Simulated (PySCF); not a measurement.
**CH3F (SMILES CF) at 6 levels**

Wanted: a comparison of 6 runs (B2PLYP/STO-3G, r2SCAN/STO-3G, wB97X-V/STO-3G, UMP2/STO-3G, UCCSD(T)/STO-3G, FCI/STO-3G) of CH3F. Input form: a Python script.

The results are computed with PySCF 2.14.0.

8 further runs of the same task are left out: 8 set aside as unsound or not needed.

**What is known from experiment.**

The species is fluoromethane, a symmetric top of C₃ᵥ symmetry, and most of the values are compiled ones from reference works. The compiled geometry has a C–F bond of 1.383 Å, a C–H bond of 1.100 Å and an H–C–H angle of 110.6° [6]; a rounded C–F length of 139 pm is also tabulated [10]. Hard X-ray diffraction on the fluid near and above its critical point gave a C–F distance of 1.416 ± 0.008 Å, independent of density [9]. This distance, called an equilibrium one in the source, comes from a Debye-equation fit with a separate displacement parameter [9]. It exceeds the compiled 1.383 Å by 0.033 Å, about four times its stated uncertainty, and is unusually long for this molecule, so it is a poor reference for the free-molecule geometry. The rotational constant B, perpendicular to the symmetry axis, is 25536.12 MHz [8]. An older microwave value of 0.851204 cm⁻¹ [7] is about 0.07% lower on conversion; the former is preferred because it matches the well-established ground-state constant.

The C–F stretch ν₃ of the isolated monomer lies at 1048.6 cm⁻¹ in the infrared [13]. An older compiled value puts the CH₃ deformation ν₂ at 1468 cm⁻¹ [14], but this figure is closer to the degenerate deformation ν₅, which lies slightly above ν₂, so the assignment is doubtful. The electric dipole moment is given as 6.19 × 10⁻³⁰ C m [1], 1.85 D [2] and 1.858 D [3], which agree to within 0.01 D. The mean static polarisability, from the dielectric constant, is 3.30 × 10⁻⁴⁰ C² m² J⁻¹ [1].

Photoelectron spectroscopy gives an adiabatic ionisation energy of 12.54 eV and a vertical one of 13.05 eV for the 2e orbital [4]; another compilation has 12.47 eV for the first ionisation energy [5]. The vertical value is the one to set beside a calculation at the fixed geometry of the neutral molecule. Core-level binding energies from X-ray photoelectron spectroscopy are 293.6 ± 0.2 eV for C 1s and 692.4 ± 0.2 eV for F 1s [11]. The proton affinity is 598.9 kJ/mol [12], and the C–F bond strength, for dissociation into CH₃ and F, is 460 kJ/mol [10]. Relative to a static calculation, anharmonicity lowers the C–F stretch by roughly 20–30 cm⁻¹, zero-point energy lowers the bond strength by roughly 25 kJ/mol, and the dielectric polarisability includes a positive vibrational part beyond the electronic one.

The compiled ¹H NMR shifts of the methyl protons are 4.26 ppm [18], 4.3 ppm [17] and 4.5 ppm [16], and the geminal ²J(H–H) coupling is −9.6 Hz [15]; these are suited only to coarse comparison.

Sources

[1] a printed reference work, on molecular polarisabilities and hyperpolarisabilities of small molecules
[2] a printed reference work, on gas-phase electric dipole moments of small molecules
[3] a printed reference work, on permittivity and dipole moments of gases
[4] a printed reference work, on ionization energies of small gas-phase molecules
[5] a printed reference work, on gas-phase proton affinities and ionisation energies
[6] a printed reference work, on calculated and experimental geometries of small molecules
[7] a printed reference work, on microwave rotational spectroscopy of symmetric top molecules
[8] a printed reference work, on rotational energy levels of symmetric rotor molecules
[9] "The structure of fluid trifluoromethane and methylfluoride" (2000, arXiv:cond-mat/0006157)
[10] a printed reference work, on naming, properties and preparation of alkyl halides
[11] a printed reference work, on core-level binding energies of small gas molecules
[12] a printed reference work, on gas-phase proton affinities of small molecules
[13] a printed reference work, on infrared predissociation spectroscopy of size-selected molecular clusters
[14] a printed reference work, on photoelectron spectra of fluoromethanes and halogenated ethane
[15] a printed reference work, on geminal proton coupling constants in NMR spectroscopy
[16] a printed reference work, on proton NMR chemical shifts of organic groups
[17] a printed reference work, on proton NMR shifts, units and azeotrope tables
[18] a printed reference work, on proton NMR chemical shifts and substituent effects

The runs below aren't set against these values.

### Step 1. The structure to begin with

CH3F has 5 atoms, charge 0, and is taken as a singlet. SMILES: `CF`. The C1–H3 distance was set to 1.638 Å, away from the relaxed value. At this shape a bond of the SMILES string is far longer than usual.

Bond lengths: C1–F2 1.376 Å, C1–H4 1.092 Å, C1–H5 1.092 Å. Angles: F2–C1–H4 109.1°, F2–C1–H5 109.1°, H4–C1–H5 109.9°. A long bond or contact: C1–H3 1.638 Å.

### Step 2. The energy at B2PLYP/STO-3G (run 1)

job.py

```python
from pyscf import gto, dft, mp

mol = gto.M(
    atom='''
C        0.383276       0.362782       0.040698
F        1.528076      -0.380618      -0.135702
H       -0.918700      -0.626900      -0.058000
H        0.329176       1.125882      -0.739102
H        0.414176       0.838382       1.023598
''',
    basis='sto-3g',
    max_memory=1860,
    verbose=3,
)

mf = dft.RKS(mol, xc='0.53*HF + 0.47*B88, 0.73*LYP')
mf.conv_tol = 1e-10
mf.grids.level = 5
mf.kernel()
if not mf.converged:
    mf = mf.newton().run(mf.mo_coeff, mf.mo_occ)

pt = mp.MP2(mf, frozen=2).run()
e_final = mf.e_tot + 0.27 * pt.e_corr
print('PT2 part  %.8f' % (0.27 * pt.e_corr))
print('E = %.10f Eh' % e_final)
```

Started as:

```console
$ OMP_NUM_THREADS=1 python job.py
```

Log:

```text
converged SCF energy = -137.492454283298
E(RMP2) = -137.613941591166  E_corr = -0.121487307867831
E(SCS-RMP2) = -137.627760401952  E_corr = -0.135306118654093
PT2 part  -0.03280157
E = -137.5252558564 Eh
```

Run time: 3.6 s. Hardware: 1 thread of Intel Xeon Platinum 8488C (Sapphire Rapids), shared host; peak memory 0.18 GiB.

### Step 3. A single-point energy at r2SCAN/STO-3G (run 2)

input.xyz

```xyz
5

C      0.383276     0.362782     0.040698
F      1.528076    -0.380618    -0.135702
H     -0.918700    -0.626900    -0.058000
H      0.329176     1.125882    -0.739102
H      0.414176     0.838382     1.023598
```

job.py

```python
from pyscf import gto, dft

mol = gto.M(
    atom='input.xyz',
    max_memory=1860,
    charge=0,
    spin=0,
    verbose=3,
    basis='sto-3g',
)

mf = dft.RKS(mol, xc='r2scan')
mf.conv_tol = 1e-10
mf.grids.level = 5
mf.kernel()
if not mf.converged:
    mf = mf.newton().run(mf.mo_coeff, mf.mo_occ)

energy = mf.e_tot
print('E(%s) = %.9f' % ('R2SCAN', energy))
```

Started as:

```console
$ OMP_NUM_THREADS=1 python job.py
```

Log:

```text
converged SCF energy = -137.668105383594
E(R2SCAN) = -137.668105384
```

It took 3.3 s on 1 thread of Intel Xeon Platinum 8488C (Sapphire Rapids), shared host; peak memory 0.18 GiB.

Runs 3 to 5 aren't shown in full; the table further down has their settings and results.

### Step 4. A single-point energy at FCI/STO-3G (run 6)

run.py

```python
from pyscf import gto, scf, mcscf

mol = gto.M(
    atom='''
C      0.383276     0.362782     0.040698
F      1.528076    -0.380618    -0.135702
H     -0.918700    -0.626900    -0.058000
H      0.329176     1.125882    -0.739102
H      0.414176     0.838382     1.023598
''',
    verbose=4,
    spin=0,
    charge=0,
    basis='sto-3g',
    max_memory=1860,
)

calc0 = scf.RHF(mol)
calc0.conv_tol = 1e-10
calc0.kernel()
if not calc0.converged:
    calc0 = calc0.newton().run(calc0.mo_coeff, calc0.mo_occ)

cas = mcscf.CASCI(calc0, calc0.mo_coeff.shape[-1] - 2, (mol.nelec[0] - 2, mol.nelec[1] - 2))  # full CI above the frozen core
cas.fix_spin_(ss=0.0)
cas.kernel()
e_tot = cas.e_tot
print('E = %.10f Eh' % e_tot)
```

Started as:

```console
$ OMP_NUM_THREADS=1 python run.py
```

Log:

```text
PySCF version 2.14.0

[... 57 lines left out ...]
converged SCF energy = -137.051129902431
[... 1 line left out ...]
******** <class 'pyscf.mcscf.casci.CASCI'> ********
CAS (7e+7e, 11o), ncore = 2, nvir = 0
natorb = False
canonicalization = True
sorting_mo_energy = False
******** <class 'pyscf.fci.addons.SpinPenaltyFCISolver'> ********
max. cycles = 200
conv_tol = 1e-08
davidson only = True
linear dependence = 1e-12
level shift = 0.001
max iter space = 12
nroots = 1
pspace_size = 400
spin = None
Density matrix diagonal elements [1.99655093 1.98133844 1.98351401 1.97139708 1.96823737 1.988555
 1.89885129 0.12642989 0.03754217 0.02434601 0.02323781]
CASCI converged
CASCI E = -137.182822469554  E(CI) = -52.4198311773872  S^2 = 0.0000000
E = -137.1828224696 Eh
```

Wall time 1.6 s (1 thread of Intel Xeon Platinum 8488C (Sapphire Rapids), shared host); peak memory 0.14 GiB.

### Step 5. Overview of the runs

| run | level | frozen core orbitals | nlc grid | energy (Eh) | dipole moment (D) of the reference | HOMO energy (eV) | LUMO energy (eV) | wall time |
| --- | --- | --- | --- | --- | --- | --- | --- | --- |
| 1 | B2PLYP/STO-3G | 2 | – | -137.525256 | 0.86 | -6.95 | 5.49 | 3.6 s |
| 2 | r2SCAN/STO-3G | – | – | -137.668105 | 0.71 | -3.95 | 2.82 | 3.3 s |
| 3 | wB97X-V/STO-3G | – | 1 | -137.681724 | 0.74 | -7.61 | 6.38 | 16 s |
| 4 | UMP2/STO-3G | 2 | – | -137.130781 | 1.02 | -9.54 | 8.88 | 1.2 s |
| 5 | UCCSD(T)/STO-3G | 2 | – | -137.181973 | 1.02 | -9.54 | 8.88 | 1.1 s |
| 6 | FCI/STO-3G | 2 | – | -137.182822 | 1.02 | -9.50 | 8.57 | 1.6 s |

### Step 6. Summary of results

| quantity | value |
| --- | --- |
| run 6: total energy | -137.18282 Eh |
| run 6: dipole moment (Hartree–Fock density) | 1.02 D |
| run 6: HOMO energy (Hartree–Fock orbitals) | -9.50 eV |
| run 6: LUMO energy (Hartree–Fock orbitals) | 8.57 eV |
| run 6: HOMO–LUMO gap (Hartree–Fock orbitals) | 18.08 eV |
| run 6: correlation energy (2 core orbitals frozen) | -131.7 mEh |

**Reading.** Against full CI in this basis: UMP2 +52.0 mEh; UCCSD(T) +0.8 mEh. Over runs 1, 2, 3 the dipole moment (its size) runs from 0.71 D (r2SCAN/STO-3G) to 0.86 D (B2PLYP/STO-3G). A double hybrid's value is that of its SCF part. Over runs 1, 2, 3 the HOMO–LUMO gap runs from 6.77 eV (r2SCAN/STO-3G) to 13.99 eV (wB97X-V/STO-3G). Totals of different functionals can't be ranked against each other. In runs 1, 2, 3, 4, 5, 6 the basis is minimal, so the values are rough. Spin contamination of the reference: run 4 ⟨S²⟩ = 0.22, run 5 ⟨S²⟩ = 0.22. All runs together took 27 s, the longest 16 s.
